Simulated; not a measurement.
# UB2PLYP/cc-pVTZ run of NO2 (nitrogen dioxide)

What is the energy change on altering one bond length of NO2 (nitrogen dioxide) at UB2PLYP/cc-pVTZ? 

Program for the calculation: unnamed code.

34 further runs of the same task are left out: 34 set aside as unsound or not needed.

**Experimental background.**

Nitrogen dioxide is a bent molecule. In the gas phase, a compiled structure gives an N–O bond length of 1.188 ± 0.005 Å and an O–N–O angle of 134.10 ± 0.25° [4].

Its compiled enthalpy of formation from the elements, for the ideal gas at 0 K, is 8.59 ± 0.2 kcal/mol [1]. At 298 K, reference works give 34.23 ± 0.5 kJ/mol [2] and 7.93 kcal/mol [3]. The second of these is about 33 kJ/mol, so the two differ by roughly 1 kJ/mol, more than the uncertainty attached to the first. The molar heat capacity of the gas at constant volume is listed as 6.9 cal/(mol K) at room temperature [8].

The first adiabatic ionisation energy is 9.586 ± 0.002 eV [6] and the electron affinity 2.273 eV [7], both compiled values. The gas-phase proton affinity is tabulated as 591.0 kJ/mol [5]. For the oxygen 1s level, a compilation of gas-phase photoelectron data gives a binding energy of 541.3 eV [11].

The permanent electric dipole moment is listed as 0.316 × 10⁻¹⁸ esu cm, and the mean polarisability volume as 30.2 × 10⁻²⁵ cm³ [9].

In the near infrared, the ν₁+3ν₃ combination band of the main isotopologue, ¹⁶O¹⁴N¹⁶O, is centred at 5984.7 cm⁻¹, a value quoted from earlier work [10]. The same band of ¹⁸O¹⁴N¹⁸O was first observed at 5854 cm⁻¹, with a Fourier-transform spectrometer coupled to an optical cavity that lengthens the absorption path [10]. That measurement was made at room temperature on a gas mixture at a total pressure of 8.2 mbar, prepared by oxygen exchange between NO₂ and H₂¹⁸O [10]. Replacing both oxygen atoms thus lowers the band centre by about 131 cm⁻¹. Because of anharmonicity, both centres lie below the corresponding sums of harmonic wavenumbers.

Sources

[1] a printed reference work, on enthalpies of formation of small gas molecules
[2] a printed reference work, on thermodynamic properties of minerals and nitrogen compounds
[3] a printed reference work, on thermochemical properties of nickel, niobium and nitrogen compounds
[4] a printed reference work, on bond lengths and angles of inorganic molecules
[5] a printed reference work, on gas-phase proton affinities and ionisation energies
[6] a printed reference work, on ionisation energies of gas-phase atoms and small molecules
[7] a printed reference work, on electron affinities and ionization of atoms and molecules
[8] a printed reference work, on kinetic theory and specific heats of gases
[9] a printed reference work, on physical properties of adsorbate gases and vapors
[10] "Experimental observation of the ν1+3ν3 combination bands of 16O14N18O and 18O14N18O in the near infrared spectral region" (2024, doi:10.1016/j.heliyon.2024.e24853)
[11] a printed reference work, on core-level binding energies from photoelectron spectroscopy

The runs below aren't set against these values.

### Step 1. The structure to begin with

NO2 has 3 atoms, charge 0, and is taken as a doublet. As SMILES, `[O]N=O`. Geometry: relaxed at PBE0-D4/def2-TZVP.

Bond lengths: O1–N2 1.183 Å, N2–O3 1.183 Å. Angles: O1–N2–O3 134.8°.

### Step 2. The energy at UB2PLYP/cc-pVTZ

Contents of in.yaml:

```yaml
crystal:
  periodic: [false, false, false]
  atoms:
    - {symbol: O, position_ang: [0.209760, -1.082190, 0.000620]}
    - {symbol: N, position_ang: [-0.265470, -0.009110, -0.145890]}
    - {symbol: O, position_ang: [0.055690, 1.091300, 0.145270]}
basis:
  gaussian: {orbitals: cc-pVTZ}
total_charge: 0
magnetization: {spin_polarized: true, initial_magnetization: 1}
hamiltonian: {xc: {name: B2PLYP}}
correlation: {frozen_orbitals: {"N": 1, O: 1}}
accuracy: high
output: {orbitals: {seedname: orbitals}}
```

Run with:

```bash
dft run in.yaml --threads 1 --pin off --max-ram 3480MiB --events-out events.jsonl --progress --plain --runs-dir runs
```

What it wrote:

```text
Warning: RAYON_NUM_THREADS=1 ignored (pool sized by the plan → 1); use --threads N
Functional definition: B2PLYP
  name "B2PLYP"
  parameter a = 0.53
  parameter c = 0.27
  exchange = (1 - a)*b88_x + a*exact_x
  correlation = (1 - c)*lyp_c + c*(mp2_os + mp2_ss)
1456 factors; integrals over basis functions are off by at most 2.5e-9 eV
mean field evaluation 1: about -5570.7917 eV, gradient 2.7e1 eV
mean field evaluation 2: about -5570.9048 eV, gradient 2.7e1 eV
mean field evaluation 4: about -5573.0149 eV, gradient 2.1e0 eV
mean field evaluation 8: about -5573.0359 eV, gradient 1.9e-1 eV
mean field evaluation 16: about -5573.0363 eV, gradient 1.2e-3 eV
mean field -5573.03627446 eV, -204.8053055467 hartree, gradient 6.3e-8 eV, S^2 0.758658; 0 other end points of the search recorded, 0 dependent functions left out
3 core orbitals not correlated: weight in the atoms' cores, before any rotation towards them, 1.000 or more for the frozen orbitals, at most 0.000 for the correlated occupied ones
reference -5573.03628875 eV, -204.8053060719 hartree; 9, 8 occupied and 78, 79 virtual orbitals, 1456 factors
second order -22.59302083 eV of doubles, -0.00000000 eV of singles
Total energy: -5579.13640437 eV, -205.0294811863 hartree
```

Run time: 6 s. Hardware: 1 thread of Arm Neoverse V2, shared host; peak memory 0.24 GiB.

### Step 3. The distorted shape at the same level

Contents of run.yaml:

```yaml
basis:
  gaussian: {orbitals: cc-pVTZ}
crystal:
  periodic: [false, false, false]
  atoms:
    - {symbol: O, position_ang: [0.113421, -1.412283, -0.086720]}
    - {symbol: "N", position_ang: [-0.361809, -0.339203, -0.233230]}
    - {symbol: O, position_ang: [0.055690, 1.091300, 0.145270]}
hamiltonian: {xc: {name: B2PLYP}}
output: {orbitals: {seedname: orbitals}}
accuracy: high
magnetization: {spin_polarized: true, initial_magnetization: 1}
total_charge: 0
correlation: {frozen_orbitals: {"N": 1, O: 1}}
```

Run with:

```bash
dft run run.yaml --threads 1 --pin off --max-ram 3480MiB --events-out events.jsonl --progress --plain --runs-dir runs
```

What it wrote (excerpt; [...] marks lines left out):

```text
Warning: RAYON_NUM_THREADS=1 ignored (pool sized by the plan → 1); use --threads N
Functional definition: B2PLYP
  name "B2PLYP"
[...]
1435 factors; integrals over basis functions are off by at most 2.6e-9 eV
[...]
mean field -5571.11298991 eV, -204.7346261430 hartree, gradient 7.6e-8 eV, S^2 0.796511; 8 other end points of the search recorded, 0 dependent functions left out
3 core orbitals not correlated: weight in the atoms' cores, before any rotation towards them, 1.000 or more for the frozen orbitals, at most 0.000 for the correlated occupied ones
reference -5571.11300454 eV, -204.7346266807 hartree; 9, 8 occupied and 78, 79 virtual orbitals, 1435 factors
second order -23.34211582 eV of doubles, -0.00000000 eV of singles
Total energy: -5577.41537581 eV, -204.9662345530 hartree
```

It took 17 s on 1 thread of Arm Neoverse V2, shared host; peak memory 0.25 GiB.

### Step 4. Results

Level: UB2PLYP/cc-pVTZ, 3 core orbitals frozen.

| quantity | value |
| --- | --- |
| first shape: total energy | -205.02948 Eh |
| first shape: HOMO energy (SCF part's orbitals) (highest over α and β) | -10.17 eV |
| first shape: LUMO energy (SCF part's orbitals) (lowest over α and β) | -1.87 eV |
| first shape: ⟨S²⟩ | 0.759 |
| distorted shape: total energy | -204.96623 Eh |
| distorted shape: HOMO energy (SCF part's orbitals) (highest over α and β) | -10.37 eV |
| distorted shape: LUMO energy (SCF part's orbitals) (lowest over α and β) | -2.33 eV |
| distorted shape: ⟨S²⟩ | 0.797 |
| energy change with the N2–O3 bond stretched from 1.183 to 1.538 Å | 1.721 eV |

**Reading.** With the N2–O3 bond stretched from 1.183 to 1.538 Å the energy rises by 1.72 eV (40 kcal/mol). The first shape isn't relaxed at this level, so the change isn't measured from a minimum.
